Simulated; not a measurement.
**Sn: a strain scan**

This session takes Sn and sets out to see how energy and stress answer to the strain pattern (1, -1, 0, 0, 0, 0).

Method: DFT r2SCAN, scalar-relativistic, plane waves, PAW.

### 1 The structure to begin with

The structure is cubic, space group Fd-3m (No. 227). The conventional cell has a = 6.491 Å, b = 6.491 Å, c = 6.491 Å, α = 90.00°, β = 90.00°, γ = 90.00°. Sn (site symmetry -43m) is surrounded by 4 Sn at 2.81 Å.

Structure file:

```cif
data_structure
_symmetry_space_group_name_H-M 'P 1'
_symmetry_Int_Tables_number 1
_cell_length_a 4.5900
_cell_length_b 4.5900
_cell_length_c 4.5900
_cell_angle_alpha 60.000
_cell_angle_beta 60.000
_cell_angle_gamma 60.000
_cell_volume 68.38
loop_
_atom_site_label
_atom_site_type_symbol
_atom_site_fract_x
_atom_site_fract_y
_atom_site_fract_z
_atom_site_occupancy
Sn1 Sn 0.50000 0.50000 0.50000 1
Sn2 Sn 0.75000 0.75000 0.75000 1
```

The cell is taken as given, not relaxed at this level.

### 2 The reference cell

The reference gives a free energy of -12077.2689 eV, pressure 1.62 GPa, largest force 0.000 eV/Å and gap on the mesh none (metal). It was computed beforehand with the settings of the runs below.

### 3 The scan: a strain scan

The cell is strained by ε times the Voigt pattern (1, -1, 0, 0, 0, 0) (xx, yy, zz, yz, xz, xy; engineering shear), with fractional coordinates fixed (clamped ions). The stress on the pattern is the sum of the stress components weighted by it, tension positive.

### 4 Point ε = -0.1000

Contents of input.yaml:

```yaml
crystal:
  lattice:
    - [0.0, 3.57016, 3.2456]
    - [2.92104, 0.0, 3.2456]
    - [2.92104, 3.57016, 0.0]
  atoms:
    - { symbol: Sn, position: [0.5, 0.5, 0.5] }
    - { symbol: Sn, position: [0.75, 0.75, 0.75] }
basis:
  ecutwfc: 500
kpoints:
  mp_grid: { grid: [12, 12, 12] }
hamiltonian:
  xc: r2scan
scf:
  occupations: { method: gaussian, width: 0.15 }
output:
  forces: true
  stress: true
  eigenvalues: true
```

Run with:

```
dft run input.yaml --threads 1 --pin off --max-ram 2560MiB --backend cpu --events-out ev --progress --plain --runs-dir out
```

### 5 Point ε = 0.0750

input.yaml, as its differences from that of step 4:

```diff
@@ -2,5 +2,5 @@
   lattice:
-    - [0.0, 3.57016, 3.2456]
-    - [2.92104, 0.0, 3.2456]
-    - [2.92104, 3.57016, 0.0]
+    - [0.0, 3.00218, 3.2456]
+    - [3.48902, 0.0, 3.2456]
+    - [3.48902, 3.00218, 0.0]
   atoms:
```

### 6 Point ε = -0.0500

input.yaml, as its differences from that of step 5:

```diff
@@ -2,5 +2,5 @@
   lattice:
-    - [0.0, 3.00218, 3.2456]
-    - [3.48902, 0.0, 3.2456]
-    - [3.48902, 3.00218, 0.0]
+    - [0.0, 3.40788, 3.2456]
+    - [3.08332, 0.0, 3.2456]
+    - [3.08332, 3.40788, 0.0]
   atoms:
```

### 7 Point ε = 0.0250

input.yaml, as its differences from that of step 6:

```diff
@@ -2,5 +2,5 @@
   lattice:
-    - [0.0, 3.40788, 3.2456]
-    - [3.08332, 0.0, 3.2456]
-    - [3.08332, 3.40788, 0.0]
+    - [0.0, 3.16446, 3.2456]
+    - [3.32674, 0.0, 3.2456]
+    - [3.32674, 3.16446, 0.0]
   atoms:
```

### 8 ε = 0.0875

input.yaml, as its differences from that of step 7:

```diff
@@ -2,5 +2,5 @@
   lattice:
-    - [0.0, 3.16446, 3.2456]
-    - [3.32674, 0.0, 3.2456]
-    - [3.32674, 3.16446, 0.0]
+    - [0.0, 2.96161, 3.2456]
+    - [3.52959, 0.0, 3.2456]
+    - [3.52959, 2.96161, 0.0]
   atoms:
```

### 9 Point ε = 0.0625

input.yaml, as its differences from that of step 8:

```diff
@@ -2,5 +2,5 @@
   lattice:
-    - [0.0, 2.96161, 3.2456]
-    - [3.52959, 0.0, 3.2456]
-    - [3.52959, 2.96161, 0.0]
+    - [0.0, 3.04275, 3.2456]
+    - [3.44845, 0.0, 3.2456]
+    - [3.44845, 3.04275, 0.0]
   atoms:
```

### 10 At ε = 0.0375

input.yaml, as its differences from that of step 9:

```diff
@@ -2,5 +2,5 @@
   lattice:
-    - [0.0, 3.04275, 3.2456]
-    - [3.44845, 0.0, 3.2456]
-    - [3.44845, 3.04275, 0.0]
+    - [0.0, 3.12389, 3.2456]
+    - [3.36731, 0.0, 3.2456]
+    - [3.36731, 3.12389, 0.0]
   atoms:
```

(Steps that only read results are left out.)

**Question.** What will these runs give? Wanted: slope of the stress at ε = 0, from the points at -0.0500, 0 and 0.0250.

**Answer**, as computed:

| quantity | value |
| --- | --- |
| slope of the stress at ε = 0, from the points at -0.0500, 0 and 0.0250 | 71 GPa |

**Reading.** The slope of the stress at zero strain, 71 GPa, estimates C11 + C22 − 2 C12 with clamped ions in this Cartesian frame; letting the atoms relax could not make it stiffer. The step is wide, so higher orders mix in. The reference stands under 1.6 GPa, so this is no zero-stress constant. The undisturbed cell stays the lowest of the sampled points. A gap opens on the mesh, up to 0.10 eV.

Spin-orbit coupling is left out, though the cell holds Sn; it can move the gap.

**Sources of the measured values.**

Gray tin (α-Sn): measured properties of the diamond-structure phase

In gray tin each atom is bound covalently to four tetrahedral neighbours in the diamond structure (Fd-3m), and reference works give a cubic lattice constant of 6.4892 Å at room temperature [4] and a density of 5.75 g/cm³ [7]. This open structure is the stable one only below the transition to metallic white tin at 286.2 K, so gray tin at room temperature is metastable.

The two phases lie close in energy. Forming gray tin from white tin at the transition has a compiled enthalpy of −2.25 kJ/mol [2]. That figure includes the thermal and zero-point energies of both phases, whose difference is not negligible beside so small a quantity, and it should not be equated with a static energy difference.

The lattice vibrations were measured on a bulk crystal at 90 K by inelastic neutron scattering, and the frequencies are quoted here from a compilation. The optical mode at Γ lies at 6.00 ± 0.06 THz [1]. At X the modes are TA 1.25 ± 0.06, LA/LO 4.67 ± 0.06 and TO 5.51 ± 0.08 THz; at L they are TA 1.00 ± 0.04, LA 4.15 ± 0.04, LO 4.89 ± 0.08 and TO 5.74 ± 0.12 THz [1]. The compiled molar heat capacity at constant pressure is 19.09 J/(mol K) at 100 K [1] and 25.656 J/(mol K) at the transition [2]. A compiled standard entropy of 44.8 J/(mol K) [8] is slightly above the usual value, near 44.

The bonding leaves no gap between filled and empty states: the compiled band gap at 300 K is 0.0 eV [6], as expected of a zero-gap semimetal. The light electron at Γ8 has a density-of-states mass of 0.0236 ± 0.0002 m₀ at 1.3 K [10]. Interband magnetoreflection gives hole masses of 0.195 m₀ at Γ8 and 0.058 m₀ at Γ7 [10]. Infrared reflectance at room temperature gives a high-frequency dielectric constant of 24 [9].

At higher energies, reflectance shows a valence-band splitting of 0.47 eV in the E1 peak [14]. The same compilation places the X4 to X1 transition at 3.5 eV at room temperature [14], but this is an old assignment of the E2 peak, and the number is safer as a peak position than as a level separation at X.

One value comes from a strained film. For 20 nm of α-Sn grown by molecular-beam epitaxy on InSb(100), under about 0.22 % in-plane compression, conversion electron Mössbauer spectroscopy at room temperature gives a ¹¹⁹Sn isomer shift of 2.13 ± 0.01 mm/s relative to SnO₂ [5]. The α-Sn peak dominates the spectra, with a small SnO₂ peak beside it [5].

Some values filed under gray tin belong to white tin and are no test of the diamond structure. Among them are the superconducting critical temperature of 3.722 ± 0.001 K [13], the resistivity of 11.4 × 10⁻⁶ Ω cm at 20 °C [11] and the sublimation enthalpy of 301.2 ± 1.7 kJ/mol at 298.15 K [3]. A linear expansion coefficient of 21.2 × 10⁻⁶ /K at room temperature [12] probably belongs there too, since gray tin expands far less.

Sources

[1] a printed reference work, on heat capacities and phonon frequencies of group IV semiconductors
[2] a printed reference work, on thermodynamic properties of polymorphic elements and minerals
[3] a printed reference work, on standard thermochemical values of elements and compounds
[4] a printed reference work, on crystal structure and properties of common semiconductors
[5] "Structural and electronic properties of the pure and stable elemental 3D topological Dirac semimetal $\alpha$-Sn" (2019, arXiv:1912.01470)
[6] a printed reference work, on band gaps and properties of common semiconductors
[7] a printed reference work, on properties of elemental and III-V semiconductors
[8] a printed reference work, on standard thermodynamic properties of inorganic and organic substances
[9] a printed reference work, on dielectric, optical and structural data of semiconductors
[10] a printed reference work, on effective masses and transport in group IV semiconductors
[11] a printed reference work, on electrical resistivities of metals, alloys and insulators
[12] a printed reference work, on dielectric and thermal expansion data for electronic materials
[13] a printed reference work, on critical temperatures and properties of superconducting elements
[14] a printed reference work, on interband reflectance and modulation spectroscopy of semiconductors

Cost: 8 of the runs behind this (r2SCAN single point; inputs of 2 atoms) took 31 to 82 s of wall time each (median 69 s), on one thread of Intel Xeon at 2.5 GHz (Skylake/Cascade Lake). The hosts were shared, and the program was a development build.
